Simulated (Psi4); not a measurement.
# SF2 (sulfur difluoride): r2SCAN/cc-pVTZ (sweep point 6)

What is the vertical electron affinity of SF2 (sulfur difluoride) at r2SCAN/cc-pVTZ (sweep point 6)? 

Program for the calculation: Psi4 1.11.

4 further runs of the same task are left out: 4 set aside as unsound or not needed.

**What is known from experiment.**

Sulfur difluoride (SF$_2$), free molecule

Sulfur difluoride is a bent triatomic molecule with a singlet ground state, $\tilde{X}\,^1A_1$ [5]. The data below refer to the gas, except for one set of vibrational frequencies measured in a matrix.

Microwave spectroscopy gives an S–F bond length of $1.5921$ Å and an F–S–F angle of $98.20^\circ$, as compiled in a reference work [2]. A second compilation lists $158.8$ pm and $98^\circ$ [1]. The two lengths differ by about $0.4$ pm, while the angles agree to the nearest degree.

The electric dipole moment is tabulated as $3.50 \times 10^{-30}$ C m [3] and as $1.05$ D [4], which are the same value to the precision quoted.

For the vibrational fundamentals of the ground state, a compilation of gas-phase spectroscopy gives $840$ cm$^{-1}$ for the symmetric stretch $\nu_1$, $357$ cm$^{-1}$ for the bend $\nu_2$ and $809$ cm$^{-1}$ for the antisymmetric stretch $\nu_3$ [7]. Later high-resolution work on the gas places $\nu_3$ a few wavenumbers higher. Compiled values for the matrix-isolated molecule are $825.4$, $357.5$ and $799.2$ cm$^{-1}$ in the same order [6]. The matrix values of the two stretches are thus lower by about $15$ and $10$ cm$^{-1}$, whereas the bend is almost unchanged. Anharmonicity puts the observed stretching fundamentals below the corresponding harmonic frequencies, by roughly $10$ cm$^{-1}$.

Three $5p$ Rydberg states have been observed by mass-selective (3+1) resonance-enhanced multiphoton ionization of $^{32}$SF$_2$, made by a pulsed discharge through SF$_6$ and argon in a molecular beam [5]. Their 0–0 band origins, given as three-photon energies above the vibrationless level of the ground state, are $71837$ cm$^{-1}$ for $\tilde{K}(5p_1)$, $72134$ cm$^{-1}$ for $\tilde{L}(5p_2)$ and $72336$ cm$^{-1}$ for $\tilde{M}(5p_3)$ [5]. These are energies between vibrational levels, and neither vertical excitation energies nor maxima of one-photon absorption. The symmetric S–F stretch, read from the band intervals of each progression, is $915$ cm$^{-1}$ in $\tilde{K}$, $912$ cm$^{-1}$ in $\tilde{L}$ and $926$ cm$^{-1}$ in $\tilde{M}$ [5]. These three frequencies describe the excited states and are to be compared with calculations on those states, not on the ground state.

Sources

[1] a printed reference work, on bonding and geometry of period 3 fluorides
[2] a printed reference work, on gas-phase molecular structures of inorganic molecules
[3] a printed reference work, on dipole and quadrupole moments of gas molecules
[4] a printed reference work, on electric dipole moments of small molecules
[5] "Observation of the 5p Rydberg states of sulfur difluoride radical by resonance-enhanced multiphoton ionization spectroscopy" (2008, arXiv:0808.1200)
[6] a printed reference work, on vibrational frequencies of triatomic metal halide molecules
[7] a printed reference work, on vibrational frequencies of triatomic metal halides

The runs below aren't set against these values.

**1. Starting point**

The species is SF2 (3 atoms), meant as a singlet with charge 0. As SMILES, `FSF`. Geometry: relaxed at GFN2-xTB.

Bond lengths: F1–S2 1.632 Å, S2–F3 1.632 Å. Angles: F1–S2–F3 97.2°.

**2. The energy at r2SCAN/cc-pVTZ (sweep point 6)**

File calc.inp:

```
memory 1600 mb

molecule {
  0 1
  F      0.454740     1.131520     0.375070
  S     -0.626960     0.131720    -0.328340
  F      0.172220    -1.263230    -0.046730
  symmetry c1
}

set {
  reference            rks
  puream               true
  scf_type             pk
  dft_radial_points    99
  dft_spherical_points 590
}

energy('r2scan/cc-pVTZ')
```

Run with:

```
$ psi4 -i calc.inp -o calc.out -n 1
```

calc.out:

```text
[...]
  Running in c1 symmetry.
[...]
  Nuclear repulsion =  110.880898127985276
[...]
  Multiplicity = 1
[...]
  Nalpha       = 17
  Nbeta        = 17
[...]
    Number of basis functions: 94
[...]
   @RKS iter   1:  -597.75887725043947   -1.89050e-01   4.56583e-03 ADIIS/DIIS
[...]
   @RKS iter   8:  -597.80724339043684   -4.50051e-08   8.08268e-07 DIIS
[...]
    Orbital Energies [Eh]
    ---------------------
    Doubly Occupied:
       1A    -88.703674     2A    -24.533576     3A    -24.533531
       4A     -7.982399     5A     -5.933724     6A     -5.929348
       7A     -5.913212     8A     -1.213588     9A     -1.177946
      10A     -0.701613    11A     -0.526096    12A     -0.479480
      13A     -0.456679    14A     -0.410472    15A     -0.401125
      16A     -0.399969    17A     -0.226477
[...]
  @RKS Final Energy:  -597.80724339043684
   => Energetics <=
    Nuclear Repulsion Energy =            110.8808981279852759
    One-Electron Energy =               -1048.6576644059357477
    Two-Electron Energy =                 386.4297557063960085
    DFT Exchange-Correlation Energy =     -46.4602328188822824
    Empirical Dispersion Energy =           0.0000000000000000
    VV10 Nonlocal Energy =                  0.0000000000000000
    Total Energy =                       -597.8072433904368381
[...]
 Multipole Moments:
 ------------------------------------------------------------------------------------
     Multipole            Electronic (a.u.)      Nuclear  (a.u.)        Total (a.u.)
 ------------------------------------------------------------------------------------
 L = 1.  Multiply by 2.5417464519 to convert [e a0] to [Debye]
 Dipole X            :          0.4670704           -0.9302913           -0.4632209
 Dipole Y            :         -0.0876145            0.1739936            0.0863791
 Dipole Z            :          0.0000000           -0.0000000            0.0000000
 Magnitude           :                                                    0.4712058
[...]
```

It took 10 s on 1 thread of AMD EPYC 9R45 (Zen 5), shared host; peak memory 1 GiB.

**3. The doublet anion, same level**

File input.dat:

```
memory 1600 mb

molecule {
  -1 2
  F      0.454740     1.131520     0.375070
  S     -0.626960     0.131720    -0.328340
  F      0.172220    -1.263230    -0.046730
  symmetry c1
}

set basis cc-pVTZ
set reference uks
set puream true
set scf_type pk
set dft_radial_points 99
set dft_spherical_points 590
set maxiter 150

e_tot, wfn = energy('r2scan', return_wfn=True)
```

Run with:

```
$ psi4 -n 1 input.dat output.dat
```

output.dat:

```text
[...]
  Running in c1 symmetry.
[...]
  Nuclear repulsion =  110.880898127985276
[...]
  Multiplicity = 2
[...]
  Nalpha       = 18
  Nbeta        = 17
[...]
    Number of basis functions: 94
[...]
   @UKS iter   1:  -597.67084460319506   -1.01017e-01   6.11424e-03 DIIS/ADIIS
[...]
   @UKS iter   9:  -597.78562120603146   -7.49928e-08   7.90619e-07 DIIS
[...]
   @S^2 Observed:                7.545849473E-01
[...]
    Orbital Energies [Eh]
    ---------------------
    Alpha Occupied:
       1A    -88.359739     2A    -24.228491     3A    -24.228408
       4A     -7.640840     5A     -5.589332     6A     -5.589183
       7A     -5.574801     8A     -0.923979     9A     -0.890255
      10A     -0.408375    11A     -0.243391    12A     -0.194308
      13A     -0.174880    14A     -0.130536    15A     -0.120547
      16A     -0.111756    17A      0.063229    18A      0.154165
    Alpha Virtual:
      19A      0.214757    20A      0.505273    21A      0.508157
      22A      0.514079    23A      0.535786    24A      0.618972
      25A      0.632575    26A      0.663200    27A      0.680798
[...]
  @UKS Final Energy:  -597.78562120603146
   => Energetics <=
    Nuclear Repulsion Energy =            110.8808981279852759
    One-Electron Energy =               -1059.0374884886134623
    Two-Electron Energy =                 397.1972807032849460
    DFT Exchange-Correlation Energy =     -46.8263115486882313
    Empirical Dispersion Energy =           0.0000000000000000
    VV10 Nonlocal Energy =                  0.0000000000000000
    Total Energy =                       -597.7856212060314647
[...]
 Multipole Moments:
 ------------------------------------------------------------------------------------
     Multipole            Electronic (a.u.)      Nuclear  (a.u.)        Total (a.u.)
 ------------------------------------------------------------------------------------
 L = 1.  Multiply by 2.5417464519 to convert [e a0] to [Debye]
 Dipole X            :          1.3547076           -0.9302913            0.4244163
 Dipole Y            :         -0.2537326            0.1739936           -0.0797390
 Dipole Z            :          0.0000000           -0.0000000            0.0000000
 Magnitude           :                                                    0.4318420
[...]
```

It took 16 s on 1 thread of AMD EPYC 9R45 (Zen 5), shared host; peak memory 1 GiB.

**4. Outcome**

Level: r2SCAN/cc-pVTZ (sweep point 6).

| quantity | value |
| --- | --- |
| singlet SF2: total energy | -597.80724 Eh |
| singlet SF2: dipole moment | 1.20 D |
| singlet SF2: HOMO energy | -6.16 eV |
| singlet SF2: LUMO energy | -2.92 eV |
| singlet SF2: HOMO–LUMO gap | 3.24 eV |
| doublet anion: total energy | -597.78562 Eh |
| doublet anion: HOMO energy (highest over α and β) | 4.20 eV |
| doublet anion: LUMO energy (lowest over α and β) | 5.84 eV |
| doublet anion: ⟨S²⟩ | 0.755 |
| vertical electron affinity (to the doublet anion) | -0.588 eV |

The anion lies 0.59 eV (13.6 kcal/mol) above the neutral: the electron isn't bound at this level, and such a value depends on the basis. Without diffuse functions anions come out too high. The HOMO (doublet anion) lies at positive energy, 4.20 eV, as semi-local functionals often give for anions; only total energies tell whether the electron is bound.
